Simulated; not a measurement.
# USVWN5/3-21G run of CN (SMILES [C]#N)

Aim: the vertical ionisation energy of CN at USVWN5/3-21G, from 2 runs. 

Program for the calculation: unnamed code.

77 further runs of the same task are left out: 77 set aside as unsound or not needed.

**What is known from experiment.**

**Q: What is the bond length?**
A: Reference works give 1.1718 Å for the gas-phase molecule in its ²Σ ground state [1, 2]. This is the equilibrium separation, derived from molecular spectroscopy [1].

**Q: Where does the C–N stretch lie?**
A: The compiled harmonic wavenumber of gaseous ¹²C¹⁴N is 2068.705 cm⁻¹ [1], the value to set beside a harmonic calculation. Anharmonicity lowers the observed fundamental by roughly 26 cm⁻¹. A gas-phase fundamental of 2046.16 cm⁻¹, quoted from earlier work [4], lies only 22.5 cm⁻¹ below the harmonic value and so appears about 4 cm⁻¹ too high. In solid argon, infrared spectra place the band at 2044.4 cm⁻¹ [3, 4], and that of ¹³CN at 2002.2 cm⁻¹ [4]. These are fundamentals of the trapped radical, which the matrix may shift slightly from the gas.

**Q: What is known of electronic excitation, ionisation and electron attachment?**
A: Laser-induced fluorescence in acetonitrile or methane/nitrogen plasmas excites the B ²Σ⁺ ← X ²Σ⁺ transition at 387 nm [7]; this is a pump wavelength, not a measured absorption maximum. The compiled first ionisation energy is 14 eV [11], a rounded value. For the electron affinity, reference works give 3.82 eV [5] and 3.862 eV [6]; the second agrees with the accepted value, while the first is older and slightly low.

**Q: How strong is the bond, and what is the enthalpy of formation?**
A: The compiled dissociation energy D₀ is 755.6 kJ/mol [10], roughly 10 kJ/mol above the value now accepted. Compiled enthalpies of formation of the gas are 423 ± 4 kJ/mol [8] and, at 0 K, 456 ± 12 kJ/mol [9]. Both are old values, lying on either side of the roughly 440 kJ/mol now accepted, and the difference between them is far too large to come from temperature. None of these three energies is suited to a fine test.

Sources

[1] a printed reference work, on spectroscopic constants of diatomic molecules
[2] a printed reference work, on bond properties of heteronuclear diatomic molecules
[3] "Cyanides, Isocyanides, and Hydrides of Zn, Cd and Hg from Metal Atom and HCN Reactions: Matrix Infrared Spectra and Electronic Structure Calculations" (2021, doi:10.1002/cphc.202100011)
[4] "(Noble Gas) n ‐NC+ Molecular Ions in Noble Gas Matrices: Matrix Infrared Spectra and Electronic Structure Calculations" (2021, doi:10.1002/chem.202103142)
[5] a printed reference work, on molecular dipole moments, polarizabilities and electron affinities
[6] a printed reference work, on electron affinities and ionization of atoms and molecules
[7] a printed reference work, on laser-induced fluorescence detection of plasma species
[8] a printed reference work, on thermochemical and electrochemical data tables
[9] a printed reference work, on standard thermodynamic properties of substances
[10] a printed reference work, on spatial-energy parameters and molecular dissociation energies
[11] a printed reference work, on molecular orbital description of homonuclear diatomic molecules

The runs below aren't set against these values.

## Step 1: The molecule

CN has 2 atoms, charge 0, and is taken as a doublet. SMILES: `[C]#N`. The coordinates come from a PBE0-D4/def2-TZVP relaxation.

Bond lengths: C1–N2 1.160 Å.

## Step 2: A single-point energy at USVWN5/3-21G

job.yaml

```yaml
crystal:
  periodic: [false, false, false]
  atoms:
    - {symbol: C, position_ang: [0.495600, -0.160400, 0.255200]}
    - {symbol: "N", position_ang: [-0.495600, 0.160400, -0.255200]}
basis:
  gaussian:
    orbitals: 3-21G.json
magnetization:
  spin_polarized: true
  initial_magnetization: 1
hamiltonian:
  xc: {name: SVWN5}
accuracy: high
```

The basis set 3-21G is read from a file made from the Basis Set Exchange's data (not shown).

Launch:

```console
$ dft run job.yaml --threads 1 --pin off --max-ram 2610MiB --events-out events.jsonl --progress --plain --runs-dir runs
```

Output:

```text
Warning: RAYON_NUM_THREADS=1 ignored (pool sized by the plan → 1); use --threads N
Functional definition: SVWN5
  name "SVWN5"
  exchange = slater_x
  correlation = vwn5_c
394 factors; integrals over basis functions are off by at most 4.9e-9 eV
mean field evaluation 1: about -2484.3771 eV, gradient 2.6e1 eV
mean field evaluation 2: about -2448.6906 eV, gradient 8.5e1 eV
mean field evaluation 4: about -2487.0350 eV, gradient 3.7e0 eV
mean field evaluation 8: about -2487.0864 eV, gradient 3.6e-3 eV
mean field evaluation 16: about -2487.0864 eV, gradient 2.6e-7 eV
mean field -2487.08636315 eV, -91.3987380382 hartree, gradient 7.0e-8 eV, S^2 0.753005; 3 other end points of the search recorded, 0 dependent functions left out
reference -2487.08636398 eV, -91.3987380685 hartree; 7, 6 occupied and 11, 12 virtual orbitals, 394 factors
Total energy: -2487.08636398 eV, -91.3987380685 hartree
```

It took 0.46 s on 1 thread of Intel Xeon Platinum 8375C at 2.90GHz (Ice Lake), shared host.

## Step 3: The singlet cation at the same level

input.yaml

```yaml
crystal:
  periodic: [false, false, false]
  atoms:
    - {symbol: C, position_ang: [0.495600, -0.160400, 0.255200]}
    - {symbol: N, position_ang: [-0.495600, 0.160400, -0.255200]}
basis:
  gaussian:
    orbitals: 3-21G.json
total_charge: 1
magnetization:
  spin_polarized: false
  initial_magnetization: 0
hamiltonian:
  xc: {name: SVWN5}
accuracy: high
```

The basis set 3-21G is read from a file made from the Basis Set Exchange's data (not shown).

Launch:

```console
$ dft run input.yaml --threads 1 --pin off --max-ram 2610MiB --events-out events.jsonl --progress --plain --runs-dir runs
```

Output:

```text
Warning: RAYON_NUM_THREADS=1 ignored (pool sized by the plan → 1); use --threads N
Functional definition: SVWN5
  name "SVWN5"
  exchange = slater_x
  correlation = vwn5_c
394 factors; integrals over basis functions are off by at most 4.9e-9 eV
mean field evaluation 1: about -2450.9339 eV, gradient 1.0e2 eV
mean field evaluation 2: about -2331.1585 eV, gradient 1.9e2 eV
mean field evaluation 4: about -2471.9004 eV, gradient 1.9e1 eV
mean field evaluation 8: about -2471.9005 eV, gradient 1.9e1 eV
mean field evaluation 16: about -2472.4551 eV, gradient 3.8e-7 eV
mean field -2472.45514086 eV, -90.8610505362 hartree, gradient 7.0e-9 eV, S^2 0.000000; 0 other end points of the search recorded, 0 dependent functions left out
reference -2472.45514184 eV, -90.8610505724 hartree; 6, 6 occupied and 12, 12 virtual orbitals, 394 factors
Total energy: -2472.45514184 eV, -90.8610505724 hartree
```

Wall time 0.28 s (1 thread of Intel Xeon Platinum 8375C at 2.90GHz (Ice Lake), shared host).

## Step 4: What came out

Level: USVWN5/3-21G.

```
                                          quantity         value
                          doublet CN: total energy  -91.39874 Eh
                                  doublet CN: ⟨S²⟩         0.753
                      singlet cation: total energy  -90.86105 Eh
vertical ionisation energy (to the singlet cation)     14.631 eV
```

**Reading.** Removing an electron at fixed nuclei costs 14.63 eV (337 kcal/mol). Only the singlet of the ionised species was computed; a triplet could lie lower.
